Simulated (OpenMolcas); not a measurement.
# HBr (hydrogen bromide) at 6 levels

Wanted: a comparison of 6 runs (B3LYP/6-31G*, B2PLYP/cc-pVTZ, B3LYP/cc-pVTZ, BHLYP/cc-pVTZ, PBE/cc-pVTZ, MP2/cc-pVTZ) of HBr (hydrogen bromide). 

The calculation is run with OpenMolcas 26.06.

1 further run of the same task is left out (set aside as unsound or not needed).

**What is known from experiment.**

Compiled equilibrium bond lengths of gaseous HBr are 0.1414 nm from spectroscopy [12] and 1.4145 Å from microwave spectroscopy [14]; a bond length of 1.41 Å is also tabulated [13]. Rotational constants were obtained from infrared line positions of the gas in an absorption cell, with a grating spectrometer that fully separated the lines of the two bromine isotopes [8]. For H⁷⁹Br, B₀ is 8.3516 ± 0.0001 cm⁻¹ and B₁ is 8.1190 ± 0.0001 cm⁻¹; for H⁸¹Br they are 8.3490 ± 0.0002 and 8.1165 ± 0.0002 cm⁻¹ [8]. The derived equilibrium constant of H⁷⁹Br, Bₑ = 8.4678 ± 0.0001 cm⁻¹ [8], is the one that corresponds to a calculated minimum-energy geometry. A compiled B of 8.46 cm⁻¹ [7] lies close to this equilibrium constant and well above B₀. The same infrared study places the fundamental of H⁷⁹Br at 2558.939 ± 0.001 cm⁻¹, and the first overtone at 5027.378 cm⁻¹ for H⁷⁹Br and 5026.636 cm⁻¹ for H⁸¹Br [8]. It also quotes a third overtone of H⁷⁹Br at 9694.495 cm⁻¹ from earlier photographic work [8]. Anharmonic analysis of the band centres gives a harmonic frequency ωₑ of 2649.855 cm⁻¹ for H⁷⁹Br [8]. Anharmonicity thus lowers the fundamental by about 91 cm⁻¹, and a harmonic calculation belongs beside ωₑ. Of the compiled stretching frequencies, 2558 cm⁻¹ for the vapour [18] matches the fundamental and 2650 cm⁻¹ [12] the harmonic value.

The compiled dissociation energies are 87.5 kcal/mol at 298 K [1], 87 kcal/mol [3] and 362 kJ/mol [2], which agree to within about 4 kJ/mol. A static well depth computed without spin-orbit coupling lies higher than the dissociation energy at absolute zero for two reasons: the zero-point energy of the molecule takes away about 16 kJ/mol, and the spin-orbit stabilisation of the free bromine atom about 15 kJ/mol more. At 298 K, thermal enthalpy restores about 4 kJ/mol. The enthalpy of formation of the gas from the elements is compiled as −36.2 kJ/mol [4, 5] and as −8.66 kcal/mol [6], the same value in different units; at 298 K the reference state of bromine is the liquid, so a calculation that starts from gaseous Br₂ must also include its vaporisation. The permanent dipole moment is compiled as 2.74 × 10⁻³⁰ C m [9], 0.82 D [10] and 0.827 D [11], which agree to about one per cent. Mean polarisability volumes are 3.49 Å³ from molar refraction [16], 3.58 × 10⁻²⁴ cm³ in an older compilation [15] and 3.61 × 10⁻²⁴ cm³ [17]; 1 Å³ equals 10⁻²⁴ cm³, so these values span 0.12 Å³. For the deuterated molecule DBr, the magnitude of the ⁷⁹Br nuclear quadrupole coupling is compiled as 533 MHz [19]. Comparison with a computed electric field gradient also requires the quadrupole moment of the ⁷⁹Br nucleus.

Sources

[1] a printed reference work, on bond dissociation energies of gaseous molecules
[2] a printed reference work, on chemical bonds, bond energies and intermolecular forces
[3] a printed reference work, on electronegativity, bond polarity and oxidation numbers
[4] a printed reference work, on thermochemical and physical properties of inorganic compounds
[5] a printed reference work, on standard thermodynamic data of elements and compounds
[6] a printed reference work, on heats and free energies of formation of compounds
[7] a printed reference work, on rotational energy levels and spectroscopy of linear molecules
[8] "Infrared Spectrum of Hydrobromic Aid" (1960, doi:10.6028/jres.064A.039)
[9] a printed reference work, on preparation and properties of halogens and hydrogen halides
[10] a printed reference work, on bond lengths and dipole moments of small molecules
[11] a printed reference work, on permittivity and dipole moments of gases
[12] a printed reference work, on molecular spectroscopy data for small molecules
[13] a printed reference work, on bond energies and bond lengths of simple molecules
[14] a printed reference work, on bond lengths and angles of gas-phase inorganic molecules
[15] a printed reference work, on heats of formation and intermolecular forces of molecules
[16] a printed reference work, on dipole moments and polarizabilities of small molecules
[17] a printed reference work, on molecular dipole moments, polarizabilities and electron affinities
[18] a printed reference work, on XH stretching frequencies of simple hydrides
[19] a printed reference work, on nuclear quadrupole coupling in diatomic halides

The runs below aren't set against these values.

### 1 The system as given

HBr has 2 atoms, charge 0, and is taken as a singlet. SMILES: `Br`. The coordinates come from a PBE0-D4/def2-TZVP relaxation.

Bond lengths: Br1–H2 1.420 Å.

### 2 Energy and gradient at B3LYP/6-31G(d) (Cartesian functions) (run 1)

run.inp reads:

```
&GATEWAY
 BASLIB=$CurrDir
 COORD
 2
 angstrom
 Br      -0.603220       0.217960      -0.305050
 H        0.603220      -0.217960       0.305050
 BASIS=6-31Gs
 GROUP=NoSym

&SEWARD
 GRIDINPUT
 Grid=UltraFine
 End of Grid

&SCF
 KSDFT=B3LYP
 THRESHOLDS=1e-10 1e-07 1e-07 1e-05
 PRORBITALS=1 2

&ALASKA
```

The basis set 6-31G* is read from a file made from the Basis Set Exchange's data (not shown).

Command:

```
$ export MOLCAS_MEM=1860
$ pymolcas run.inp > run.log
```

Output:

```text
--- Start Module: gateway ---
[...]
--- Stop Module: gateway /rc=_RC_ALL_IS_WELL_ ---
[...]
      Basis functions           37
[...]
--- Start Module: scf ---
[...]
       Convergence after  10 Iterations
[...]
::    Total KS-DFT energy                           -2574.4817158020
[...]
      Total spin, S                                     0.0000000000
[...]
      Total electronic charge=   36.000000
      Total            charge=   -0.000000
[...]
      Dipole Moment (debye):
      Origin of the operator (angstrom)=   -0.5880    0.2125   -0.2974
                   X=  9.3905E-01               Y= -3.3931E-01               Z=  4.7488E-01           Total=  1.1056E+00
      Quadrupole Moment (debye*angstrom):
[...]
--- Stop Module: scf /rc=_RC_ALL_IS_WELL_ ---
[...]
--- Start Module: alaska ---
[...]
 *              Molecular gradients               *
 **************************************************
  Irreducible representation: a
 ------------------------------------------------------------------------------------------
                              X                       Y                       Z
 ------------------------------------------------------------------------------------------
  BR1               6.67361140381484E-03   -2.41135953849581E-03    3.37486341616167E-03
  H2               -6.67361140381484E-03    2.41135953849625E-03   -3.37486341616167E-03
 ------------------------------------------------------------------------------------------
--- Stop Module: alaska /rc=_RC_ALL_IS_WELL_ ---
[...]
```

It took 4.5 s on 1 thread of Arm Neoverse V1, shared host; peak memory 0.37 GiB.

### 3 A single-point energy at B2PLYP/cc-pVTZ (run 2)

test.inp reads:

```
&GATEWAY
 BasLib = $CurrDir
 Coord
 2
 angstrom
 Br      -0.603220       0.217960      -0.305050
 H        0.603220      -0.217960       0.305050
 Basis = cc-pVTZ
 Group = NoSym

&SEWARD
 GridInput
 Grid=UltraFine
 End of Grid

&SCF
 KSDFT = B2PLYP_SCF
 Thresholds = 1e-10 1e-07 1e-07 1e-05
 PrOrbitals = 1

&MBPT2
 Frozen = 9
```

The basis set cc-pVTZ is read from a file made from the Basis Set Exchange's data (not shown).

Command:

```
$ export MOLCAS_MEM=1860
$ pymolcas test.inp > test.log
```

Output:

```text
--- Start Module: gateway ---
[...]
--- Stop Module: gateway /rc=_RC_ALL_IS_WELL_ ---
[...]
      Basis functions           57
[...]
--- Start Module: scf ---
[...]
       Convergence after  11 Iterations
[...]
::    Total KS-DFT energy                           -2574.3287107086
[...]
      Total spin, S                                     0.0000000000
[...]
      Total electronic charge=   36.000000
      Total            charge=   -0.000000
[...]
      Dipole Moment (debye):
      Origin of the operator (angstrom)=   -0.5880    0.2125   -0.2974
                   X=  8.1964E-01               Y= -2.9616E-01               Z=  4.1449E-01           Total=  9.6505E-01
      Quadrupole Moment (debye*angstrom):
[...]
--- Stop Module: scf /rc=_RC_ALL_IS_WELL_ ---
[...]
--- Start Module: mbpt2 ---
[...]
 ###    WARNING: MP2 implementation intended for RHF references only         ###
 ###############################################################################
MBPT2 WARNING: Reference function according to RunFile:KS-DFT
I'll assume you know what you're doing and continue
WARNING!
Default frozen orbitals as non valence orbitals is overwritten by user input.
Default values:  14
[...]
       Reference weight ( Cref**2 )         =        0.90023
::    Total MBPT2 energy                            -2574.6127609152
[...]
      Total MBPT2 calculations                           0.07      0.08
--- Stop Module: mbpt2 /rc=_RC_ALL_IS_WELL_ ---
[...]
```

Run time: 6.3 s. Hardware: 1 thread of Arm Neoverse V1, shared host; peak memory 0.39 GiB.

Run 3 isn't shown in full; the table further down has it.

### 4 Energy and gradient at BHLYP/cc-pVTZ (run 4)

mol.input reads:

```
* BrH Kohn-Sham DFT
>>> EXPORT MOLCAS_PRINT=2

&GATEWAY
  BasLib=$CurrDir
  Coord
  2
  angstrom
  Br      -0.603220       0.217960      -0.305050
  H        0.603220      -0.217960       0.305050
  Basis=cc-pVTZ
  Group=NoSym

&SEWARD
  GridInput
  Grid=UltraFine
  End of Grid

&SCF
  KSDFT=HYB_GGA_XC_BHANDHLYP
  Thresholds=1e-10 1e-07 1e-07 1e-05
  PrOrbitals=1 2

&ALASKA
```

The basis set cc-pVTZ is read from a file made from the Basis Set Exchange's data (not shown).

Command:

```
$ export MOLCAS_MEM=1860
$ pymolcas mol.input > mol.log
```

Output:

```text
--- Start Module: gateway ---
[...]
--- Stop Module: gateway /rc=_RC_ALL_IS_WELL_ ---
[...]
      Basis functions           57
[...]
--- Start Module: scf ---
[...]
       Convergence after  10 Iterations
[...]
::    Total KS-DFT energy                           -2574.7953779477
[...]
      Total spin, S                                     0.0000000000
[...]
      Total electronic charge=   36.000000
      Total            charge=   -0.000000
[...]
      Dipole Moment (debye):
      Origin of the operator (angstrom)=   -0.5880    0.2125   -0.2974
                   X=  8.2175E-01               Y= -2.9692E-01               Z=  4.1556E-01           Total=  9.6753E-01
      Quadrupole Moment (debye*angstrom):
[...]
--- Stop Module: scf /rc=_RC_ALL_IS_WELL_ ---
[...]
--- Start Module: alaska ---
[...]
 *              Molecular gradients               *
 **************************************************
  Irreducible representation: a
 ------------------------------------------------------------------------------------------
                              X                       Y                       Z
 ------------------------------------------------------------------------------------------
  BR1              -3.30999032766055E-03    1.19599066975518E-03   -1.67387114061457E-03
  H2                3.30999032766233E-03   -1.19599066975429E-03    1.67387114061368E-03
 ------------------------------------------------------------------------------------------
--- Stop Module: alaska /rc=_RC_ALL_IS_WELL_ ---
[...]
```

Run time: 7.5 s. Hardware: 1 thread of Arm Neoverse V1, shared host; peak memory 0.39 GiB.

Run 5 isn't shown in full; the table further down has it.

### 5 The energy at MP2/cc-pVTZ (run 6)

test.input reads:

```
&GATEWAY
BasLib=$CurrDir
Coord
2
angstrom
Br      -0.603220       0.217960      -0.305050
H        0.603220      -0.217960       0.305050
Basis=cc-pVTZ
Group=NoSym
&SEWARD
&SCF
Thresholds=1e-10 1e-07 1e-07 1e-05
PrOrbitals=1
&MBPT2
Frozen=9
```

The basis set cc-pVTZ is read from a file made from the Basis Set Exchange's data (not shown).

Command:

```
$ export MOLCAS_MEM=1860
$ pymolcas test.input > test.log
```

Output:

```text
--- Start Module: gateway ---
[...]
--- Stop Module: gateway /rc=_RC_ALL_IS_WELL_ ---
[...]
      Basis functions           57
[...]
--- Start Module: scf ---
[...]
       Convergence after  10 Iterations
[...]
::    Total SCF energy                              -2573.0483262669
[...]
      Total spin, S                                     0.0000000000
[...]
      Total electronic charge=   36.000000
      Total            charge=   -0.000000
[...]
      Dipole Moment (debye):
      Origin of the operator (angstrom)=   -0.5880    0.2125   -0.2974
                   X=  8.6344E-01               Y= -3.1199E-01               Z=  4.3665E-01           Total=  1.0166E+00
      Quadrupole Moment (debye*angstrom):
[...]
--- Stop Module: scf /rc=_RC_ALL_IS_WELL_ ---
--- Start Module: mbpt2 ---
[...]
WARNING!
Default frozen orbitals as non valence orbitals is overwritten by user input.
Default values:  14
[...]
       Reference weight ( Cref**2 )         =        0.93009
::    Total MBPT2 energy                            -2573.2859636442
[...]
      Total MBPT2 calculations                           0.07      0.09
--- Stop Module: mbpt2 /rc=_RC_ALL_IS_WELL_ ---
[...]
```

It took 2.7 s on 1 thread of Arm Neoverse V1, shared host; peak memory 0.39 GiB.

### 6 Overview of the runs

```tsv
run	level	Cartesian functions	task	energy (Eh)	dipole moment (D) of the reference	HOMO energy (eV)	LUMO energy (eV)	wall time
1	B3LYP/6-31G* (Cartesian functions)	yes	gradient	-2574.481716	1.11	-8.38	-0.15	4.5 s
2	B2PLYP/cc-pVTZ	no	energy	-2574.405404	0.97	-9.87	0.91	6.3 s
3	B3LYP/cc-pVTZ	no	gradient	-2574.836203	0.92	-8.49	-0.56	7.8 s
4	BHLYP/cc-pVTZ	no	gradient	-2574.795378	0.97	-9.93	0.63	7.5 s
5	PBE/cc-pVTZ	no	gradient	-2574.414465	0.91	-7.42	-1.17	7.8 s
6	MP2/cc-pVTZ	no	energy	-2573.285964	1.02	-11.81	2.95	2.7 s
```

### 7 Results

| quantity | value |
| --- | --- |
| run 6: total energy | -2573.28596 Eh |
| run 6: dipole moment (mean-field density) | 1.02 D |
| run 6: HOMO energy (Hartree–Fock orbitals) | -11.81 eV |
| run 6: LUMO energy (Hartree–Fock orbitals) | 2.95 eV |
| run 6: HOMO–LUMO gap (Hartree–Fock orbitals) | 14.77 eV |
| run 6: correlation energy (9 core orbitals frozen) | -237.6 mEh |

What this shows: Over runs 1, 2, 3, 4, 5 the dipole moment (its size) runs from 0.91 D (PBE/cc-pVTZ) to 1.11 D (B3LYP/6-31G*). The two ends differ in method and basis. Over runs 1, 2, 3, 4, 5 the HOMO–LUMO gap runs from 6.26 eV (PBE/cc-pVTZ) to 10.79 eV (B2PLYP/cc-pVTZ). A double hybrid's value is that of its SCF part. For B2PLYP the log adds the whole second-order term; the table takes 0.27 of it, as the functional is defined. Totals of different functionals can't be ranked against each other. All runs together took 37 s, the longest 7.8 s.
